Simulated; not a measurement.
**Ge: a two-dimensional strain map**

Aim: for Ge, map the energy over biaxial and axial strain.

Computed with an electronic-structure code (DFT r2SCAN, scalar-relativistic, plane waves, PAW, unless a step's input says otherwise).

1 further run of the same task is left out (set aside as unsound or not needed).

**What is known from experiment.**

The values are for bulk germanium in the cubic diamond structure (Fd-3m); all but the Raman line are taken from reference works and serve as general guides rather than fine tests. The room-temperature lattice constant is 0.5658 nm [5] and the density at 298 K is 5.3234 g/cm³ [6]; the two agree to within 0.1%. At room temperature the linear thermal expansion coefficient is 5.8 × 10⁻⁶ /K and the specific heat is 0.31 J/(g K) [7]. The room-temperature elastic constants are C11 = 1.289, C12 = 0.483 and C44 = 0.671, in units of 10¹² dyn/cm² [3]. Coherent inelastic neutron scattering at room temperature puts the zone-centre optical phonon at 9.02 ± 0.02 THz [1]. Micro-Raman scattering with 488 nm excitation gives 301 cm⁻¹ for the same mode in a bulk reference sample [8], which agrees within the neutron uncertainty. At X the neutron frequencies are 2.38 ± 0.02 THz (TA), 7.14 ± 0.02 THz (the degenerate LA/LO mode) and 8.17 ± 0.03 THz (TO) [1]. At L they are 1.87 ± 0.02 THz (TA), 6.63 ± 0.04 THz (LA), 7.27 ± 0.02 THz (the optical mode of L1 symmetry) and 8.55 ± 0.03 THz (TO) [1].

The fundamental gap is indirect, from Γ8 to L6, and magnetotransmission at 1.5 K gives 0.744 ± 0.001 eV [4]. The 1S indirect exciton, measured at 2.1 and 5.1 K, lies at 0.74046 ± 0.00003 eV [4], lower by the exciton binding energy of roughly 4 meV, so it is not itself the band gap. The direct gap at Γ, from magnetoabsorption, is 0.898 ± 0.001 eV at 1.5 K and 0.805 ± 0.001 eV at 293 K [4], a fall of 0.093 eV on warming. Electroreflectance at 10 K gives a valence-band spin-orbit splitting of 0.297 eV [4]. A static calculation without spin-orbit coupling misses the rise of the valence-band top by a third of this splitting, about 0.1 eV, as well as the zero-point lowering of the gaps, and both omissions make its gaps larger. The pressure coefficients are 5 × 10⁻⁶ eV cm²/kgf for the indirect gap and 12 × 10⁻⁶ eV cm²/kgf for the direct gap [9], or about 0.05 and 0.12 eV/GPa. The static dielectric constant at room temperature is 16.0 [7].

Cyclotron and magnetophonon resonance over 30–100 K give electron masses at the L minimum of 0.0807 ± 0.0008 m0 (transverse) and 1.57 ± 0.03 m0 (longitudinal) [2]. At 30 K the electron mass at Γ is 0.0380 ± 0.0005 m0 from piezomagnetoreflectance, and the split-off hole mass is 0.095 ± 0.007 m0 from piezomagnetoabsorption [2]. Cyclotron resonance at 4 K, with the field along [100], [110] and [111] in turn, gives heavy-hole masses of 0.284 ± 0.001, 0.352 ± 0.004 and 0.376 ± 0.001 m0, and light-hole masses of 0.0438 ± 0.0003, 0.0430 ± 0.0003 and 0.0426 ± 0.0002 m0 [2]. These hole masses describe orbits around the field direction, not the band curvature along it.

Sources

[1] a printed reference work, on heat capacities and phonon frequencies of group IV semiconductors
[2] a printed reference work, on effective masses and transport in group IV semiconductors
[3] a printed reference work, on silicon and semiconductor properties for mechanical sensors
[4] a printed reference work, on band gaps and excitons of Group IV semiconductors
[5] a printed reference work, on introduction to compound semiconductors and their properties
[6] a printed reference work, on unit conversions and silicon and germanium properties
[7] a printed reference work, on semiconductor property tables for germanium, silicon, gallium arsenide
[8] "Defect-free high Sn-content GeSn on insulator grown by rapid melting growth" (2016, doi:10.1038/srep38386)
[9] a printed reference work, on pressure dependence of semiconductor energy gaps

This is context; the session makes no direct comparison.

## 1. The system as given

It takes space group Fd-3m (No. 227, cubic). The conventional cell has a = 5.658 Å, b = 5.658 Å, c = 5.658 Å, α = 90.00°, β = 90.00°, γ = 90.00°. Around Ge (site symmetry -43m) lie 4 Ge at 2.45 Å.

Structure file:

```
CELL_PARAMETERS angstrom
0.00000 2.82877 2.82877
2.82877 0.00000 2.82877
2.82877 2.82877 0.00000
ATOMIC_POSITIONS crystal
Ge 0.50000 0.50000 0.50000
Ge 0.75000 0.75000 0.75000
```

The cell is taken as given, not relaxed at this level.

## 2. The reference cell

Reference values: F = -8605.8109 eV; pressure 0.66 GPa; largest force 0.000 eV/Å; gap on the mesh 0.44 eV. It was computed beforehand with the settings of the runs below.

## 3. Next: a two-dimensional strain map

The cell is strained by p along both x and y and by q along z, with fractional coordinates fixed.

## 4. At p = -0.030, q = -0.030

Input file input.yaml:

```yaml
crystal:
  lattice:
    - [0.0, 2.7439069, 2.7439069]
    - [2.7439069, 0.0, 2.7439069]
    - [2.7439069, 2.7439069, 0.0]
  atoms:
    - { symbol: Ge, position: [0.5, 0.5, 0.5] }
    - { symbol: Ge, position: [0.75, 0.75, 0.75] }
basis:
  ecutwfc: 500
kpoints:
  mp_grid: { grid: [10, 10, 10] }
hamiltonian:
  xc: r2scan
scf:
  occupations: { method: gaussian, width: 0.05 }
output:
  forces: true
  stress: true
  eigenvalues: true
```

Standard output, shortened:

```text
Warning: RAYON_NUM_THREADS=1 ignored (pool sized by the plan → 1); use --threads N
[...]
Pseudopotentials: kind: paw
Pseudopotential: Ge, paw, valence charge 14, recommended cutoff 500 eV (meta_gga), Ge.paw
Functional definition: r2SCAN
[...]
Crystal: 2 atoms, lattice volume = 41.318 Å³
Basis set: ecut = 500 eV, 1067 PW (Γ), exchange–correlation on 120×120×120 points (64 copies of the dense FFT grid, shifted against one another)
Bands: 18, of which v1, the nominal top of the filled ones, is band 14 counted from 1 (13 counted from 0)
Symmetry: 48 space group operations
Space group: Fd-3m (ITA 227), of the structure as read, at distance tolerance 3.5e-5 Å
k-points: 47 of 1000
[...]
SCF iter   1: F=—  HF=-8605.684625 eV  |F-HF|=—  |Δ(HF+E_count)|=         —  Δρ=6.79e-3  dr2=7.24e-3  dr2_τ=6.71e-3  ethr=1.77e-3  ⟨swp⟩=6.0  Hψ=4038  notcnv=0
[...]
SCF iter   6: F=-8605.699319 eV  HF=-8605.699319 eV  |F-HF|=1.27e-10  |Δ(HF+E_count)|=   1.36e-7  Δρ=9.83e-7  dr2=1.46e-10  dr2_τ=1.56e-11  ethr=3.57e-10  ⟨swp⟩=5.0  Hψ=3813  notcnv=0
[...]
SCF converged after 6 iterations
Free energy (F): -8605.699319 eV
[...]
E sigma→0 (E₀):  -8605.699319 eV
Fermi energy:    9.985007 eV
[...]
--- Forces (eV/Å), atoms counted from 1 ---
  atom   1  Ge    -0.00000000     0.00000000     0.00000000
  atom   2  Ge    -0.00000000     0.00000000     0.00000000
[...]
--- Stress (GPa, compression-positive) ---
        9.077450       0.000000       0.000000
        0.000000       9.077450      -0.000000
       -0.000000       0.000000       9.077450
  P = ⅓ Tr σ = 9.0774 GPa (90.774 kbar)
--- Band table (eV; the first three rows and the last of 47) ---
  k-point 0: bands = ["-15.9113", "-15.9113", "-15.9113", "-15.8640", "-15.8640", "-15.5866", "-15.5866", "-15.5866", "-15.5563", "-15.5563", "-4.3990", "9.6620", "9.6620", "9.6620", "11.0278", "12.4152", "12.4152", "12.4152"]
[...]
```

It took 5.4 s on 1 thread of an Arm CPU, shared host; peak memory 0.43 GiB.

## 5. Point p = -0.030, q = 0.000

Edit input.yaml of step 4 so:

```diff
@@ -2,4 +2,4 @@
   lattice:
-    - [0.0, 2.7439069, 2.7439069]
-    - [2.7439069, 0.0, 2.7439069]
+    - [0.0, 2.7439069, 2.82877]
+    - [2.7439069, 0.0, 2.82877]
     - [2.7439069, 2.7439069, 0.0]
```

Standard output, shortened:

```text
Warning: RAYON_NUM_THREADS=1 ignored (pool sized by the plan → 1); use --threads N
[...]
[... 3 set-up lines as earlier in the session ...]
[...]
Crystal: 2 atoms, lattice volume = 42.596 Å³
Basis set: ecut = 500 eV, 1075 PW (Γ), exchange–correlation on 120×120×120 points (64 copies of the dense FFT grid, shifted against one another)
Bands: 18, of which v1, the nominal top of the filled ones, is band 14 counted from 1 (13 counted from 0)
Symmetry: 16 space group operations
Space group: I41/amd (ITA 141), of the structure as read, at distance tolerance 3.5e-5 Å
k-points: 102 of 1000
[...]
SCF iter   1: F=—  HF=-8605.738517 eV  |F-HF|=—  |Δ(HF+E_count)|=         —  Δρ=6.71e-3  dr2=6.76e-3  dr2_τ=5.88e-3  ethr=1.77e-3  ⟨swp⟩=6.0  Hψ=8792  notcnv=0
[...]
SCF iter   6: F=-8605.751278 eV  HF=-8605.751278 eV  |F-HF|=1.08e-9  |Δ(HF+E_count)|=   6.10e-8  Δρ=1.20e-6  dr2=3.16e-10  dr2_τ=2.09e-11  ethr=3.57e-10  ⟨swp⟩=5.0  Hψ=8050  notcnv=0
[...]
SCF converged after 6 iterations
Free energy (F): -8605.751278 eV
[...]
E sigma→0 (E₀):  -8605.751278 eV
Fermi energy:    9.560218 eV
[...]
--- Forces (eV/Å), atoms counted from 1 ---
  atom   1  Ge    -0.00000000    -0.00000000     0.00000000
  atom   2  Ge    -0.00000000    -0.00000000     0.00000000
[...]
--- Stress (GPa, compression-positive) ---
        6.803055       0.000000       0.000000
        0.000000       6.803055       0.000000
        0.000000       0.000000       4.019664
  P = ⅓ Tr σ = 5.8753 GPa (58.753 kbar)
--- Band table (eV; the first three rows and the last of 102) ---
  k-point 0: bands = ["-16.2964", "-16.2964", "-16.2865", "-16.2511", "-16.2461", "-16.0017", "-15.9874", "-15.9874", "-15.9706", "-15.9619", "-4.5759", "9.0415", "9.3113", "9.3113", "10.2637", "11.9177", "11.9177", "12.0831"]
[...]
```

Run time: 10 s. Hardware: 1 thread of an Arm CPU, shared host; peak memory 0.46 GiB.

## 6. At p = -0.030, q = 0.030

Edit input.yaml of step 5 so:

```diff
@@ -2,4 +2,4 @@
   lattice:
-    - [0.0, 2.7439069, 2.82877]
-    - [2.7439069, 0.0, 2.82877]
+    - [0.0, 2.7439069, 2.9136331]
+    - [2.7439069, 0.0, 2.9136331]
     - [2.7439069, 2.7439069, 0.0]
```

Standard output, shortened:

```text
[...]
SCF converged after 6 iterations
Free energy (F): -8605.764529 eV
[...]
E sigma→0 (E₀):  -8605.764529 eV
Entropy (-TS):   -0.000000 eV (-0.000 meV/atom)
Fermi energy:    9.140447 eV
[...]
--- Forces (eV/Å), atoms counted from 1 ---
  atom   1  Ge     0.00000000    -0.00000000     0.00000000
  atom   2  Ge    -0.00000000    -0.00000000     0.00000000
[...]
--- Stress (GPa, compression-positive) ---
        5.021327       0.000000       0.000000
        0.000000       5.021327       0.000000
        0.000000       0.000000      -0.625797
  P = ⅓ Tr σ = 3.1390 GPa (31.390 kbar)
--- Band table (eV; the first three rows and the last of 102) ---
  k-point 0: bands = ["-16.6608", "-16.6608", "-16.6437", "-16.6171", "-16.6093", "-16.3945", "-16.3682", "-16.3682", "-16.3630", "-16.3472", "-4.7384", "8.4505", "8.9883", "8.9883", "9.5215", "11.4576", "11.4576", "11.7810"]
[...]
```

Run time: 10 s. Hardware: 1 thread of an Arm CPU, shared host; peak memory 0.46 GiB.

## 7. p = 0.000, q = -0.030

Edit input.yaml of step 6 so:

```diff
@@ -2,5 +2,5 @@
   lattice:
-    - [0.0, 2.7439069, 2.9136331]
-    - [2.7439069, 0.0, 2.9136331]
-    - [2.7439069, 2.7439069, 0.0]
+    - [0.0, 2.82877, 2.7439069]
+    - [2.82877, 0.0, 2.7439069]
+    - [2.82877, 2.82877, 0.0]
   atoms:
```

Standard output, shortened:

```text
[...]
SCF converged after 6 iterations
Free energy (F): -8605.788326 eV
[...]
E sigma→0 (E₀):  -8605.788326 eV
Fermi energy:    9.139863 eV
[...]
--- Forces (eV/Å), atoms counted from 1 ---
  atom   1  Ge    -0.00000000    -0.00000000     0.00000000
  atom   2  Ge     0.00000000    -0.00000000     0.00000000
[...]
--- Stress (GPa, compression-positive) ---
        2.266081       0.000000       0.000000
        0.000000       2.266081       0.000000
        0.000000       0.000000       4.714616
  P = ⅓ Tr σ = 3.0823 GPa (30.823 kbar)
--- Band table (eV; the first three rows and the last of 102) ---
  k-point 0: bands = ["-16.6745", "-16.6651", "-16.6651", "-16.6284", "-16.6241", "-16.3935", "-16.3935", "-16.3795", "-16.3712", "-16.3620", "-4.7496", "8.7120", "8.7120", "8.9589", "9.5308", "11.4255", "11.5922", "11.5922"]
[...]
```

Wall time 10 s (1 thread of an Arm CPU, shared host); peak memory 0.46 GiB.

## 8. p = 0.000, q = 0.030

Edit input.yaml of step 7 so:

```diff
@@ -2,4 +2,4 @@
   lattice:
-    - [0.0, 2.82877, 2.7439069]
-    - [2.82877, 0.0, 2.7439069]
+    - [0.0, 2.82877, 2.9136331]
+    - [2.82877, 0.0, 2.9136331]
     - [2.82877, 2.82877, 0.0]
```

Standard output, shortened:

```text
Warning: RAYON_NUM_THREADS=1 ignored (pool sized by the plan → 1); use --threads N
[...]
[... 3 set-up lines as earlier in the session ...]
[...]
Crystal: 2 atoms, lattice volume = 46.629 Å³
Basis set: ecut = 500 eV, 1203 PW (Γ), exchange–correlation on 120×120×120 points (64 copies of the dense FFT grid, shifted against one another)
Bands: 18, of which v1, the nominal top of the filled ones, is band 14 counted from 1 (13 counted from 0)
[... 1 set-up line as earlier in the session ...]
Space group: I41/amd (ITA 141), of the structure as read, at distance tolerance 3.6e-5 Å
k-points: 102 of 1000
[...]
SCF iter   1: F=—  HF=-8605.792745 eV  |F-HF|=—  |Δ(HF+E_count)|=         —  Δρ=6.12e-3  dr2=5.36e-3  dr2_τ=4.04e-3  ethr=1.77e-3  ⟨swp⟩=6.0  Hψ=8743  notcnv=0
[...]
SCF iter   6: F=-8605.800386 eV  HF=-8605.800386 eV  |F-HF|=4.00e-10  |Δ(HF+E_count)|=   6.82e-9  Δρ=1.80e-6  dr2=8.99e-10  dr2_τ=5.07e-11  ethr=1.94e-11  ⟨swp⟩=2.0  Hψ=5880  notcnv=0
[...]
SCF converged after 6 iterations
Free energy (F): -8605.800386 eV
[...]
E sigma→0 (E₀):  -8605.800361 eV
Entropy (-TS):   -0.000049 eV (-0.025 meV/atom)
Fermi energy:    8.116705 eV
[...]
--- Forces (eV/Å), atoms counted from 1 ---
  atom   1  Ge    -0.00000000    -0.00000000     0.00000000
  atom   2  Ge     0.00000000     0.00000000     0.00000000
[...]
--- Stress (GPa, compression-positive) ---
       -0.546114       0.000000       0.000000
        0.000000      -0.546114       0.000000
        0.000000       0.000000      -3.059564
  P = ⅓ Tr σ = -1.3839 GPa (-13.839 kbar)
--- Band table (eV; the first three rows and the last of 102) ---
  k-point 0: bands = ["-17.3869", "-17.3869", "-17.3800", "-17.3487", "-17.3462", "-17.1516", "-17.1398", "-17.1398", "-17.1316", "-17.1237", "-5.0774", "7.8291", "8.0746", "8.0746", "8.1423", "10.6574", "10.6574", "10.8169"]
[...]
```

Wall time 12 s (1 thread of an Arm CPU, shared host); peak memory 0.48 GiB.

## 9. At p = 0.030, q = -0.030

Edit input.yaml of step 8 so:

```diff
@@ -2,5 +2,5 @@
   lattice:
-    - [0.0, 2.82877, 2.9136331]
-    - [2.82877, 0.0, 2.9136331]
-    - [2.82877, 2.82877, 0.0]
+    - [0.0, 2.9136331, 2.7439069]
+    - [2.9136331, 0.0, 2.7439069]
+    - [2.9136331, 2.9136331, 0.0]
   atoms:
```

Standard output, shortened:

```text
Warning: RAYON_NUM_THREADS=1 ignored (pool sized by the plan → 1); use --threads N
[...]
[... 3 set-up lines as earlier in the session ...]
[...]
Crystal: 2 atoms, lattice volume = 46.587 Å³
Basis set: ecut = 500 eV, 1195 PW (Γ), exchange–correlation on 120×120×128 points (64 copies of the dense FFT grid, shifted against one another)
Bands: 18, of which v1, the nominal top of the filled ones, is band 14 counted from 1 (13 counted from 0)
[... 2 set-up lines as earlier in the session ...]
k-points: 102 of 1000
[...]
SCF iter   1: F=—  HF=-8605.774276 eV  |F-HF|=—  |Δ(HF+E_count)|=         —  Δρ=6.06e-3  dr2=5.27e-3  dr2_τ=4.03e-3  ethr=1.77e-3  ⟨swp⟩=6.0  Hψ=8777  notcnv=0
[...]
SCF iter   6: F=-8605.781655 eV  HF=-8605.781655 eV  |F-HF|=3.37e-10  |Δ(HF+E_count)|=   8.13e-9  Δρ=1.97e-6  dr2=1.01e-9  dr2_τ=6.92e-11  ethr=1.98e-11  ⟨swp⟩=2.0  Hψ=5799  notcnv=0
[...]
SCF converged after 6 iterations
Free energy (F): -8605.781655 eV
[...]
E sigma→0 (E₀):  -8605.781652 eV
Entropy (-TS):   -0.000007 eV (-0.003 meV/atom)
Fermi energy:    8.215089 eV
[...]
--- Forces (eV/Å), atoms counted from 1 ---
  atom   1  Ge    -0.00000000    -0.00000000     0.00000000
  atom   2  Ge     0.00000000    -0.00000000    -0.00000000
[...]
--- Stress (GPa, compression-positive) ---
       -2.741122       0.000000       0.000000
        0.000000      -2.741122      -0.000000
       -0.000000      -0.000000       1.595094
  P = ⅓ Tr σ = -1.2957 GPa (-12.957 kbar)
--- Band table (eV; the first three rows and the last of 102) ---
  k-point 0: bands = ["-17.3816", "-17.3668", "-17.3668", "-17.3372", "-17.3320", "-17.1403", "-17.1403", "-17.1252", "-17.1150", "-17.1070", "-5.0665", "7.8558", "7.8558", "8.1404", "8.3086", "10.5204", "10.8475", "10.8475"]
[...]
```

It took 12 s on 1 thread of an Arm CPU, shared host; peak memory 0.49 GiB.

## 10. At p = 0.030, q = 0.000

Edit input.yaml of step 9 so:

```diff
@@ -2,4 +2,4 @@
   lattice:
-    - [0.0, 2.9136331, 2.7439069]
-    - [2.9136331, 0.0, 2.7439069]
+    - [0.0, 2.9136331, 2.82877]
+    - [2.9136331, 0.0, 2.82877]
     - [2.9136331, 2.9136331, 0.0]
```

Standard output, shortened:

```text
[...]
SCF converged after 6 iterations
Free energy (F): -8605.781176 eV
[...]
E sigma→0 (E₀):  -8605.781176 eV
Entropy (-TS):   -0.000000 eV (-0.000 meV/atom)
Fermi energy:    7.657881 eV
[...]
--- Forces (eV/Å), atoms counted from 1 ---
  atom   1  Ge    -0.00000000    -0.00000000     0.00000000
  atom   2  Ge     0.00000000     0.00000000    -0.00000000
[...]
--- Stress (GPa, compression-positive) ---
       -3.838182       0.000000       0.000000
        0.000000      -3.838182      -0.000000
        0.000000      -0.000000      -1.662798
  P = ⅓ Tr σ = -3.1131 GPa (-31.131 kbar)
--- Band table (eV; the first three rows and the last of 102) ---
  k-point 0: bands = ["-17.7298", "-17.7236", "-17.7236", "-17.6915", "-17.6899", "-17.5060", "-17.5060", "-17.4941", "-17.4928", "-17.4841", "-5.2320", "7.4872", "7.5414", "7.5414", "7.7673", "10.2133", "10.3732", "10.3732"]
[...]
```

Wall time 12 s (1 thread of an Arm CPU, shared host); peak memory 0.49 GiB.

## 11. Results of the scan

Energy above the undisturbed cell in meV/atom; points alike by symmetry are filled in, and a dash was not computed:

| p \ q | -0.030 | -0.015 | 0.000 | 0.015 | 0.030 |
| --- | --- | --- | --- | --- | --- |
| -0.030 | 55.8 | – | 29.8 | – | 23.2 |
| -0.015 | – | – | – | – | – |
| 0.000 | 11.3 | – | 0.0 | – | 5.2 |
| 0.015 | – | – | – | – | – |
| 0.030 | 14.6 | – | 14.8 | – | – |

Pressure in GPa:

```
 p \ q  -0.030  -0.015  0.000  0.015  0.030
-0.030     9.1       –    5.9      –    3.1
-0.015       –       –      –      –      –
 0.000     3.1       –    0.7      –   -1.4
 0.015       –       –      –      –      –
 0.030    -1.3       –   -3.1      –      –
```

Gap on the mesh in eV:

```csv
p \ q,-0.030,-0.015,0.000,0.015,0.030
-0.030,0.65,–,0.50,–,0.31
-0.015,–,–,–,–,–
0.000,0.37,–,0.44,–,0.07
0.015,–,–,–,–,–
0.030,0.17,–,0.23,–,–
```

## 12. What came out

```
                         quantity                                       value
                    highest point  55.8 meV/atom at (p, q) = (-0.030, -0.030)
lowest point away from the origin              5.2 meV/atom at (0.000, 0.030)
```

**Reading.** The undisturbed cell is the lowest computed point. The gap on the mesh runs from 0.07 to 0.65 eV over the map.
